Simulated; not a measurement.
**ZnS (P6_3mc): calculation of the dielectric tensor and Born charges from a Python script**

How polarisable is ZnS (P6_3mc), and how large are its Born charges? Wanted for ZnS (P6_3mc): a calculation of the dielectric tensor and Born charges.

Computed with an electronic-structure code, driven from Python. Level of theory: DFT PBE, plane waves, PAW.

**Measured values to compare with.**

A printed reference work, monograph reports, for a bulk crystal of ZnS at 4 K: band gap 3.911 eV (direct).

The results are compared with them further down.

## 1. Starting point

Symmetry: P6_3mc, No. 186, hexagonal system. The conventional cell has a = 3.811 Å, b = 3.811 Å, c = 6.234 Å, α = 90.00°, β = 90.00°, γ = 120.00°. Around Zn (site symmetry 3m) lie 4 S at 2.31 to 2.40 Å. S (site symmetry 3m) has 4 Zn at 2.31 to 2.40 Å as nearest neighbours.

No structure file is read: the coordinates are typed or built in the script.

## 2. Script

eps_zns.py reads:

```python
import dft as az
import numpy as np
from pymatgen.core import Lattice, Structure
from pymatgen.io.ase import AseAtomsAdaptor


def main() -> None:
    pmg_structure = Structure(
        Lattice([[3.811, 0.0, 0.0], [-1.9055, 3.30042, 0.0], [0.0, 0.0, 6.234]]),
        ["Zn", "Zn", "S", "S"],
        [
            [1 / 3, 2 / 3, 0.0],
            [2 / 3, 1 / 3, 0.5],
            [1 / 3, 2 / 3, 0.385],
            [2 / 3, 1 / 3, 0.885],
        ],
    )
    cell = az.Crystal.from_ase(AseAtomsAdaptor.get_atoms(pmg_structure))

    calculation = (
        cell.calculation()
        .functional("pbe")
        .scf(tolerance=1e-09)
        .pseudopotentials("paw")
        .kpoints(6, 6, 4)
        .occupations("fixed")
        .dielectric()
    )
    res = calculation.run(threads=1)
    response = res.dielectric
    eps = np.asarray(response.eps_inf)

    print(f"mean eps_inf {np.trace(eps) / 3:.3f}, fraction of exact exchange 1/eps = {3 / np.trace(eps):.3f}")
    print(np.array2string(eps, precision=3, suppress_small=True))
    for index, (site, z) in enumerate(zip(res.lattice.sites, response.zstar_e)):
        print("Born charge tensor of", site.symbol, index)
        print(np.round(z, 3) + 0.0)
    print(f"charge neutrality missed by {response.zstar_sum_residual_pre_e:.4f} e before the sum rule")


if __name__ == "__main__":
    main()
```

## 3. What the engine is handed

The engine receives this input:

```yaml
crystal:
  lattice:
    - [3.811, 0.0, 0.0]
    - [-1.9055, 3.30042, 0.0]
    - [0.0, 0.0, 6.234]
  atoms:
    - { symbol: Zn, position: [0.3333333333333333, 0.6666666666666666, 0.0] }
    - { symbol: Zn, position: [0.6666666666666666, 0.3333333333333333, 0.5] }
    - { symbol: S, position: [0.3333333333333333, 0.6666666666666666, 0.385] }
    - { symbol: S, position: [0.6666666666666666, 0.3333333333333333, 0.8849999999999999] }
kpoints:
  mp_grid:
    grid: [6, 6, 4]
hamiltonian:
  xc: pbe
  pseudopotentials:
    kind: paw
scf:
  convergence:
    dr2_threshold: 1.0e-09
  occupations:
    method: fixed
dielectric: {}
```

## 4. Running it

Launch:

```
python eps_zns.py
```

Standard output:

```text
DeckWarning: basis.ecutwfc = 420 eV, auto-derived from the records' recommended cutoffs: set by Zn (normal level)
mean eps_inf 5.862, fraction of exact exchange 1/eps = 0.171
[[ 5.842 -0.     0.   ]
 [-0.     5.842  0.   ]
 [ 0.     0.     5.902]]
Born charge tensor of Zn 0
[[1.932 0.    0.   ]
 [0.    1.932 0.   ]
 [0.    0.    2.041]]
Born charge tensor of Zn 1
[[1.932 0.    0.   ]
 [0.    1.932 0.   ]
 [0.    0.    2.041]]
Born charge tensor of S 2
[[-1.932  0.     0.   ]
 [ 0.    -1.932  0.   ]
 [ 0.     0.    -2.041]]
Born charge tensor of S 3
[[-1.932  0.     0.   ]
 [ 0.    -1.932  0.   ]
 [ 0.     0.    -2.041]]
charge neutrality missed by 0.0026 e before the sum rule
```

(Warnings from the package without file and line.)

Run time: 4.1 min. Hardware: 1 thread of Arm Neoverse N1, shared host; peak memory 0.94 GiB.

## 5. The run's own record

From the engine's report, whether the script printed it or not:

```
                                                                  item        value
                                                     SCF cycles in all           15
                                                       k-points solved           47
                                                           plane waves         1521
                                                                 bands           22
                                                     valence electrons           36
                                                      free energy (eV)  -8445.41739
                                                      Fermi level (eV)        5.867
lowest empty less highest filled level on the mesh, by band count (eV)        2.247
```

## 6. Dielectric tensor and Born charges

Electronic dielectric tensor:

```
5.842 0.000 0.000
0.000 5.842 0.000
0.000 0.000 5.902
```

| atom | Z*xx | Z*yy | Z*zz |
| --- | --- | --- | --- |
| Zn1 | 1.932 | 1.932 | 2.041 |
| Zn2 | 1.932 | 1.932 | 2.041 |
| S3 | -1.932 | -1.932 | -2.041 |
| S4 | -1.932 | -1.932 | -2.041 |

## 7. Results

| quantity | value |
| --- | --- |
| free energy | -8445.4174 eV (-2111.3543 eV/atom) |
| gap on the mesh | 2.25 eV |
| electronic dielectric constant | 5.84 to 5.90 |
| largest mean Born charge | +1.97 e on Zn |

In words: The mean electronic dielectric constant of 5.86 means a refractive index near 2.42 below the gap, with birefringence. The ions' share of the static constant isn't in it. On the mesh the gap is 2.25 eV; the true edges may lie between its points. A measured gap of ZnS is 3.911 eV (direct; 4 K; a printed reference work, monograph); the calculated 2.25 eV misses it by -42.5 %. Semilocal functionals underestimate gaps, which is the main cause of such a shortfall; excitons and temperature, left out, lower measured gaps and so can't explain it. Reading the output:
- Under fixed occupations the level called the Fermi level is the highest filled one on the SCF mesh; off the mesh a filled band can lie a little above it.
- Averages over directions belong to no single polarisation, least of all in layered crystals.
- Pressure is positive in compression.
- This is the electronic (clamped-ion) response; a semilocal gap that is too small tends to raise it. The typed mesh is that of the SCF; the response is solved on denser meshes that the run picks.
